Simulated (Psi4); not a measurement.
# SF2 (sulfur difluoride) at CAM-B3LYP/6-31G(d) (density fitting with cc-pvqz-jkfit, spherical functions, sweep point 5)

What is the vertical singlet–triplet gap of SF2 (sulfur difluoride) at CAM-B3LYP/6-31G* (density fitting with cc-pvqz-jkfit, spherical functions, sweep point 5)? 

The calculation is run with Psi4 1.11.

2 further runs of the same task are left out: 2 set aside as unsound or not needed.

**What is known from experiment.**

Sulfur difluoride (SF$_2$), free molecule

Sulfur difluoride is a bent triatomic molecule with a singlet ground state, $\tilde{X}\,^1A_1$ [5]. The data below refer to the gas, except for one set of vibrational frequencies measured in a matrix.

Microwave spectroscopy gives an S–F bond length of $1.5921$ Å and an F–S–F angle of $98.20^\circ$, as compiled in a reference work [2]. A second compilation lists $158.8$ pm and $98^\circ$ [1]. The two lengths differ by about $0.4$ pm, while the angles agree to the nearest degree.

The electric dipole moment is tabulated as $3.50 \times 10^{-30}$ C m [3] and as $1.05$ D [4], which are the same value to the precision quoted.

For the vibrational fundamentals of the ground state, a compilation of gas-phase spectroscopy gives $840$ cm$^{-1}$ for the symmetric stretch $\nu_1$, $357$ cm$^{-1}$ for the bend $\nu_2$ and $809$ cm$^{-1}$ for the antisymmetric stretch $\nu_3$ [7]. Later high-resolution work on the gas places $\nu_3$ a few wavenumbers higher. Compiled values for the matrix-isolated molecule are $825.4$, $357.5$ and $799.2$ cm$^{-1}$ in the same order [6]. The matrix values of the two stretches are thus lower by about $15$ and $10$ cm$^{-1}$, whereas the bend is almost unchanged. Anharmonicity puts the observed stretching fundamentals below the corresponding harmonic frequencies, by roughly $10$ cm$^{-1}$.

Three $5p$ Rydberg states have been observed by mass-selective (3+1) resonance-enhanced multiphoton ionization of $^{32}$SF$_2$, made by a pulsed discharge through SF$_6$ and argon in a molecular beam [5]. Their 0–0 band origins, given as three-photon energies above the vibrationless level of the ground state, are $71837$ cm$^{-1}$ for $\tilde{K}(5p_1)$, $72134$ cm$^{-1}$ for $\tilde{L}(5p_2)$ and $72336$ cm$^{-1}$ for $\tilde{M}(5p_3)$ [5]. These are energies between vibrational levels, and neither vertical excitation energies nor maxima of one-photon absorption. The symmetric S–F stretch, read from the band intervals of each progression, is $915$ cm$^{-1}$ in $\tilde{K}$, $912$ cm$^{-1}$ in $\tilde{L}$ and $926$ cm$^{-1}$ in $\tilde{M}$ [5]. These three frequencies describe the excited states and are to be compared with calculations on those states, not on the ground state.

Sources

[1] a printed reference work, on bonding and geometry of period 3 fluorides
[2] a printed reference work, on gas-phase molecular structures of inorganic molecules
[3] a printed reference work, on dipole and quadrupole moments of gas molecules
[4] a printed reference work, on electric dipole moments of small molecules
[5] "Observation of the 5p Rydberg states of sulfur difluoride radical by resonance-enhanced multiphoton ionization spectroscopy" (2008, arXiv:0808.1200)
[6] a printed reference work, on vibrational frequencies of triatomic metal halide molecules
[7] a printed reference work, on vibrational frequencies of triatomic metal halides

The runs below aren't set against these values.

## 1. The structure to begin with

SF2 has 3 atoms, charge 0, and is taken as a singlet. As SMILES, `FSF`. The shape is that of a PBE0-D4/def2-TZVP optimisation.

Bond lengths: F1–S2 1.590 Å, S2–F3 1.590 Å. Angles: F1–S2–F3 98.6°.

## 2. A single-point energy at CAM-B3LYP/6-31G(d) (density fitting with cc-pvqz-jkfit, spherical functions, sweep point 5)

The input, job.inp:

```
memory 1600 mb

molecule {
  0 1
  F      0.440140     1.116450     0.365400
  S     -0.601990     0.126530    -0.315250
  F      0.161840    -1.242970    -0.050150
  symmetry c1
}

set globals {
  basis 6-31G*
  reference rks
  puream true
  scf_type df
  dft_radial_points 99
  dft_spherical_points 590
  df_basis_scf cc-pvqz-jkfit
}

E, wfn = energy("cam-b3lyp", return_wfn=True)
```

The run is started by

```sh
psi4 -n 1 job.inp job.out
```

job.out:

```text
[...]
  Running in c1 symmetry.
[...]
  Nuclear repulsion =  113.601141047721853
[...]
  Multiplicity = 1
[...]
  Nalpha       = 17
  Nbeta        = 17
[...]
    Number of basis functions: 46
[...]
   @DF-RKS iter   1:  -597.70122384710692   -2.08960e-01   7.61517e-03 ADIIS/DIIS
[...]
   @DF-RKS iter   7:  -597.74311651009646   -1.05302e-08   4.33497e-07 DIIS
[...]
    Orbital Energies [Eh]
    ---------------------
    Doubly Occupied:
       1A    -89.078195     2A    -24.801563     3A    -24.801536
       4A     -8.138467     5A     -6.108128     6A     -6.103310
       7A     -6.088010     8A     -1.337459     9A     -1.293367
      10A     -0.808434    11A     -0.624323    12A     -0.585365
      13A     -0.568321    14A     -0.515815    15A     -0.500144
      16A     -0.483280    17A     -0.305513
[...]
  @DF-RKS Final Energy:  -597.74311651009646
   => Energetics <=
    Nuclear Repulsion Energy =            113.6011410477218533
    One-Electron Energy =               -1054.0423408903934615
    Two-Electron Energy =                 377.9788300512695969
    DFT Exchange-Correlation Energy =     -35.2807467186945942
    Empirical Dispersion Energy =           0.0000000000000000
    VV10 Nonlocal Energy =                  0.0000000000000000
    Total Energy =                       -597.7431165100965700
[...]
 Multipole Moments:
 ------------------------------------------------------------------------------------
     Multipole            Electronic (a.u.)      Nuclear  (a.u.)        Total (a.u.)
 ------------------------------------------------------------------------------------
 L = 1.  Multiply by 2.5417464519 to convert [e a0] to [Debye]
 Dipole X            :          0.4295551           -0.8932284           -0.4636734
 Dipole Y            :         -0.0803825            0.1671378            0.0867553
 Dipole Z            :         -0.0000000            0.0000000           -0.0000000
 Magnitude           :                                                    0.4717197
[...]
```

Wall time 5.4 s (1 thread of Intel Xeon at 2.70GHz, shared host); peak memory 0.42 GiB.

## 3. The triplet, same level

The input, job.dat:

```
memory 1600 mb

molecule {
  0 3
  F      0.440140     1.116450     0.365400
  S     -0.601990     0.126530    -0.315250
  F      0.161840    -1.242970    -0.050150
  symmetry c1
}

set globals {
  basis 6-31G*
  reference uks
  puream true
  scf_type df
  dft_radial_points 99
  dft_spherical_points 590
  df_basis_scf cc-pvqz-jkfit
  maxiter 100
}

result, w = energy('cam-b3lyp', return_wfn=True)
```

The run is started by

```sh
psi4 -i job.dat -o job.out -n 1
```

job.out:

```text
[...]
  Running in c1 symmetry.
[...]
  Nuclear repulsion =  113.601141047721853
[...]
  Multiplicity = 3
[...]
  Nalpha       = 18
  Nbeta        = 16
[...]
    Number of basis functions: 46
[...]
   @DF-UKS iter   1:  -597.58940082999766   -9.71372e-02   8.12803e-03 DIIS/ADIIS
[...]
   @DF-UKS iter   8:  -597.63974819587156   -4.53398e-08   8.93736e-07 DIIS
[...]
   @S^2 Observed:                2.004806678E+00
[...]
    Orbital Energies [Eh]
    ---------------------
    Alpha Occupied:
       1A    -89.099861     2A    -24.802363     3A    -24.802327
       4A     -8.156441     5A     -6.121626     6A     -6.119686
       7A     -6.118389     8A     -1.348749     9A     -1.302781
      10A     -0.839697    11A     -0.643033    12A     -0.595644
      13A     -0.595223    14A     -0.533016    15A     -0.507923
      16A     -0.503466    17A     -0.358075    18A     -0.202414
    Alpha Virtual:
      19A      0.023794    20A      0.292244    21A      0.350088
      22A      0.375329    23A      0.385045    24A      0.686446
      25A      0.697532    26A      0.705517    27A      0.832266
[...]
  @DF-UKS Final Energy:  -597.63974819587156
   => Energetics <=
    Nuclear Repulsion Energy =            113.6011410477218533
    One-Electron Energy =               -1053.7468875350186863
    Two-Electron Energy =                 377.7910630035324289
    DFT Exchange-Correlation Energy =     -35.2850647121072072
    Empirical Dispersion Energy =           0.0000000000000000
    VV10 Nonlocal Energy =                  0.0000000000000000
    Total Energy =                       -597.6397481958715616
[...]
 Multipole Moments:
 ------------------------------------------------------------------------------------
     Multipole            Electronic (a.u.)      Nuclear  (a.u.)        Total (a.u.)
 ------------------------------------------------------------------------------------
 L = 1.  Multiply by 2.5417464519 to convert [e a0] to [Debye]
 Dipole X            :          0.6263234           -0.8932284           -0.2669051
 Dipole Y            :         -0.1172512            0.1671378            0.0498866
 Dipole Z            :          0.0000000            0.0000000            0.0000000
 Magnitude           :                                                    0.2715271
[...]
```

Run time: 7.2 s. Hardware: 1 thread of Intel Xeon at 2.70GHz, shared host; peak memory 0.43 GiB.

## 4. Outcome

At CAM-B3LYP/6-31G* (density fitting with cc-pvqz-jkfit, spherical functions, sweep point 5):

```
                                        quantity          value
                           singlet: total energy  -597.74312 Eh
                          singlet: dipole moment         1.20 D
                            singlet: HOMO energy       -8.31 eV
                            singlet: LUMO energy        0.03 eV
                          singlet: HOMO–LUMO gap        8.34 eV
                           triplet: total energy  -597.63975 Eh
                          triplet: dipole moment         0.69 D
     triplet: HOMO energy (highest over α and β)       -5.51 eV
      triplet: LUMO energy (lowest over α and β)       -2.80 eV
                                   triplet: ⟨S²⟩          2.005
vertical energy of the triplet above the singlet       2.813 eV
```

**Reading.** At this shape the triplet lies 2.81 eV (271 kJ/mol) above the singlet.
